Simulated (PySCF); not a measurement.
# doublet HBr+ at 6 levels

We compute a comparison of 6 runs (U-r2SCAN/cc-pVTZ, U-wB97X/cc-pVTZ, UBLYP/cc-pVTZ, UCAM-B3LYP/cc-pVTZ, USCS-MP2/cc-pVTZ, UCCSD(T)/cc-pVTZ) of doublet HBr+. 

The calculation is run with PySCF 2.14.0.

8 further runs of the same task are left out: 8 set aside as unsound or not needed.

**What is known from experiment.**

Compiled equilibrium bond lengths of gaseous HBr are 0.1414 nm from spectroscopy [12] and 1.4145 Å from microwave spectroscopy [14]; a bond length of 1.41 Å is also tabulated [13]. Rotational constants were obtained from infrared line positions of the gas in an absorption cell, with a grating spectrometer that fully separated the lines of the two bromine isotopes [8]. For H⁷⁹Br, B₀ is 8.3516 ± 0.0001 cm⁻¹ and B₁ is 8.1190 ± 0.0001 cm⁻¹; for H⁸¹Br they are 8.3490 ± 0.0002 and 8.1165 ± 0.0002 cm⁻¹ [8]. The derived equilibrium constant of H⁷⁹Br, Bₑ = 8.4678 ± 0.0001 cm⁻¹ [8], is the one that corresponds to a calculated minimum-energy geometry. A compiled B of 8.46 cm⁻¹ [7] lies close to this equilibrium constant and well above B₀. The same infrared study places the fundamental of H⁷⁹Br at 2558.939 ± 0.001 cm⁻¹, and the first overtone at 5027.378 cm⁻¹ for H⁷⁹Br and 5026.636 cm⁻¹ for H⁸¹Br [8]. It also quotes a third overtone of H⁷⁹Br at 9694.495 cm⁻¹ from earlier photographic work [8]. Anharmonic analysis of the band centres gives a harmonic frequency ωₑ of 2649.855 cm⁻¹ for H⁷⁹Br [8]. Anharmonicity thus lowers the fundamental by about 91 cm⁻¹, and a harmonic calculation belongs beside ωₑ. Of the compiled stretching frequencies, 2558 cm⁻¹ for the vapour [18] matches the fundamental and 2650 cm⁻¹ [12] the harmonic value.

The compiled dissociation energies are 87.5 kcal/mol at 298 K [1], 87 kcal/mol [3] and 362 kJ/mol [2], which agree to within about 4 kJ/mol. A static well depth computed without spin-orbit coupling lies higher than the dissociation energy at absolute zero for two reasons: the zero-point energy of the molecule takes away about 16 kJ/mol, and the spin-orbit stabilisation of the free bromine atom about 15 kJ/mol more. At 298 K, thermal enthalpy restores about 4 kJ/mol. The enthalpy of formation of the gas from the elements is compiled as −36.2 kJ/mol [4, 5] and as −8.66 kcal/mol [6], the same value in different units; at 298 K the reference state of bromine is the liquid, so a calculation that starts from gaseous Br₂ must also include its vaporisation. The permanent dipole moment is compiled as 2.74 × 10⁻³⁰ C m [9], 0.82 D [10] and 0.827 D [11], which agree to about one per cent. Mean polarisability volumes are 3.49 Å³ from molar refraction [16], 3.58 × 10⁻²⁴ cm³ in an older compilation [15] and 3.61 × 10⁻²⁴ cm³ [17]; 1 Å³ equals 10⁻²⁴ cm³, so these values span 0.12 Å³. For the deuterated molecule DBr, the magnitude of the ⁷⁹Br nuclear quadrupole coupling is compiled as 533 MHz [19]. Comparison with a computed electric field gradient also requires the quadrupole moment of the ⁷⁹Br nucleus.

Sources

[1] a printed reference work, on bond dissociation energies of gaseous molecules
[2] a printed reference work, on chemical bonds, bond energies and intermolecular forces
[3] a printed reference work, on electronegativity, bond polarity and oxidation numbers
[4] a printed reference work, on thermochemical and physical properties of inorganic compounds
[5] a printed reference work, on standard thermodynamic data of elements and compounds
[6] a printed reference work, on heats and free energies of formation of compounds
[7] a printed reference work, on rotational energy levels and spectroscopy of linear molecules
[8] "Infrared Spectrum of Hydrobromic Aid" (1960, doi:10.6028/jres.064A.039)
[9] a printed reference work, on preparation and properties of halogens and hydrogen halides
[10] a printed reference work, on bond lengths and dipole moments of small molecules
[11] a printed reference work, on permittivity and dipole moments of gases
[12] a printed reference work, on molecular spectroscopy data for small molecules
[13] a printed reference work, on bond energies and bond lengths of simple molecules
[14] a printed reference work, on bond lengths and angles of gas-phase inorganic molecules
[15] a printed reference work, on heats of formation and intermolecular forces of molecules
[16] a printed reference work, on dipole moments and polarizabilities of small molecules
[17] a printed reference work, on molecular dipole moments, polarizabilities and electron affinities
[18] a printed reference work, on XH stretching frequencies of simple hydrides
[19] a printed reference work, on nuclear quadrupole coupling in diatomic halides

The runs below aren't set against these values.

## Step 1: Starting point

The species is HBr+ (2 atoms), meant as a doublet with charge +1. As SMILES of the parent species, `Br`. The shape is that of a PBE0-D4/def2-TZVP optimisation. That shape belongs to the parent species and isn't relaxed for this state.

Bond lengths: Br1–H2 1.420 Å.

## Step 2: The energy at U-r2SCAN/cc-pVTZ (run 1)

Input file calc.py:

```python
from pyscf import gto, dft

mol = gto.Mole()
mol.atom = 'Br -0.603220 0.217960 -0.305050; H 0.603220 -0.217960 0.305050'
mol.basis = 'cc-pvtz'
mol.verbose = 4
mol.max_memory = 1860
mol.charge = 1
mol.spin = 1
mol.build()

mf = dft.UKS(mol, xc='r2scan')
mf.grids.level = 5
mf.conv_tol = 1e-10
mf.kernel()
if not mf.converged:
    mf = mf.newton().run(mf.mo_coeff, mf.mo_occ)

e_final = mf.e_tot
print('Final energy', e_final)
```

Command:

```sh
$ OMP_NUM_THREADS=1 python calc.py
```

Output:

```text
PySCF version 2.14.0

[... 53 lines left out ...]
WARN: beta  nocc = 17  HOMO -0.314629723622268 >= LUMO -0.314629667533732
[... 42 lines left out ...]
converged SCF energy = -2574.35483284019  <S^2> = 0.75478757  2S+1 = 2.0047818
Final energy -2574.3548328401857
```

Wall time 9 s (1 thread of Arm Neoverse V2, shared host); peak memory 0.32 GiB.

## Step 3: The energy at U-wB97X/cc-pVTZ (run 2)

Input file start.xyz:

```xyz
2

Br    -0.603220     0.217960    -0.305050
H      0.603220    -0.217960     0.305050
```

Input file run.py:

```python
from pyscf import gto, dft

mol = gto.M(
    atom='start.xyz',
    max_memory=1860,
    charge=1,
    verbose=3,
    spin=1,
    basis='cc-pvtz',
)

mf = dft.UKS(mol)
mf.xc = 'wb97x'
mf.conv_tol = 1e-10
mf.grids.level = 5
mf.kernel()
if not mf.converged:
    mf = mf.newton().run(mf.mo_coeff, mf.mo_occ)

energy = mf.e_tot
print(f'total energy: {energy:.8f} hartree')
```

Command:

```sh
$ OMP_NUM_THREADS=1 python run.py
```

Output:

```text
WARN: HOMO -0.391585661076669 >= LUMO -0.391585661076667

converged SCF energy = -2574.402947867  <S^2> = 0.75276408  2S+1 = 2.0027622
total energy: -2574.40294787 hartree
```

Wall time 8.4 s (1 thread of Arm Neoverse V2, shared host); peak memory 0.28 GiB.

Run 3 isn't shown in full; the table further down has it.

## Step 4: The energy at UCAM-B3LYP/cc-pVTZ (run 4)

Input file input.xyz:

```xyz
2
BrH
Br    -0.603220     0.217960    -0.305050
H      0.603220    -0.217960     0.305050
```

Input file run.py:

```python
from pyscf import gto, dft

molecule = gto.Mole()
molecule.atom = 'input.xyz'
molecule.charge = 1
molecule.verbose = 4
molecule.max_memory = 1860
molecule.spin = 1
molecule.basis = 'cc-pvtz'
molecule.build()

ks = dft.UKS(molecule)
ks.xc = 'cam-b3lyp'
ks.conv_tol = 1e-10
ks.grids.level = 5
ks.kernel()
if not ks.converged:
    ks = ks.newton().run(ks.mo_coeff, ks.mo_occ)

e_tot = ks.e_tot
print('E = %.10f Eh' % e_tot)
```

Command:

```sh
$ OMP_NUM_THREADS=1 python run.py
```

Output:

```text
PySCF version 2.14.0

[... 50 lines left out ...]
WARN: beta  nocc = 17  HOMO -0.367335149345327 >= LUMO -0.367335147214629
[... 1 line left out ...]
WARN: HOMO -0.36733514721463 >= LUMO -0.367335147214629
[... 42 lines left out ...]
converged SCF energy = -2574.49700214077  <S^2> = 0.75279517  2S+1 = 2.0027932
E = -2574.4970021408 Eh
```

Run time: 8.7 s. Hardware: 1 thread of Arm Neoverse V2, shared host; peak memory 0.28 GiB.

Run 5 isn't shown in full; the table further down has it.

## Step 5: A single-point energy at UCCSD(T)/cc-pVTZ (run 6)

Input file job.py:

```python
from pyscf import gto, cc

mol = gto.M(
    atom=[
    ('Br', (-0.603220, 0.217960, -0.305050)),
    ('H', (0.603220, -0.217960, 0.305050)),
],
    verbose=3,
    charge=1,
    spin=1,
    basis='cc-pvtz',
    max_memory=1860,
)

calc0 = mol.UHF()
calc0.conv_tol = 1e-10
calc0.kernel()
if not calc0.converged:
    calc0 = calc0.newton().run(calc0.mo_coeff, calc0.mo_occ)

mycc = cc.CCSD(calc0, frozen=9)
mycc.kernel()
e_t = mycc.ccsd_t()
energy = mycc.e_tot + e_t
print('Final energy', energy)
```

Command:

```sh
$ OMP_NUM_THREADS=1 python job.py
```

Output:

```text
converged SCF energy = -2572.65611477342  <S^2> = 0.76014903  2S+1 = 2.0101234
E(UCCSD) = -2572.87388656436  E_corr = -0.217771790940419
UCCSD(T) correction = -0.00653045359941946
Final energy -2572.880417017959
```

Wall time 10 s (1 thread of Arm Neoverse V2, shared host); peak memory 0.34 GiB.

## Step 6: Overview of the runs

```
run               level  integration grid  frozen core orbitals   energy (Eh)  HOMO energy (eV)  LUMO energy (eV)   ⟨S²⟩  wall time
  1    U-r2SCAN/cc-pVTZ                 5                     –  -2574.354833            -16.57            -15.57  0.755        9 s
  2     U-wB97X/cc-pVTZ                 5                     –  -2574.402948            -20.07            -12.48  0.753      8.4 s
  3       UBLYP/cc-pVTZ                 5                     –  -2574.401907            -16.10            -16.02  0.752        6 s
  4  UCAM-B3LYP/cc-pVTZ                 5                     –  -2574.497002            -19.06            -13.52  0.753      8.7 s
  5    USCS-MP2/cc-pVTZ                 –                     9  -2572.848926            -20.77             -9.68  0.760      1.2 s
  6    UCCSD(T)/cc-pVTZ                 –                     9  -2572.880417            -20.77             -9.68  0.760       10 s
```

## Step 7: Summary of results

| quantity | value |
| --- | --- |
| run 6: total energy | -2572.88042 Eh |
| run 6: HOMO energy (Hartree–Fock orbitals) (highest over α and β) | -20.77 eV |
| run 6: LUMO energy (Hartree–Fock orbitals) (lowest over α and β) | -9.68 eV |
| run 6: correlation energy (9 core orbitals frozen) | -224.3 mEh |
| run 6: (T) correction | -6.53 mEh |
| run 6: ⟨S²⟩ of the reference determinant | 0.760 |
| run 6: T1 diagnostic | 0.006 |

What this shows: Totals of different functionals can't be ranked against each other. All runs together took 44 s, the longest 10 s.
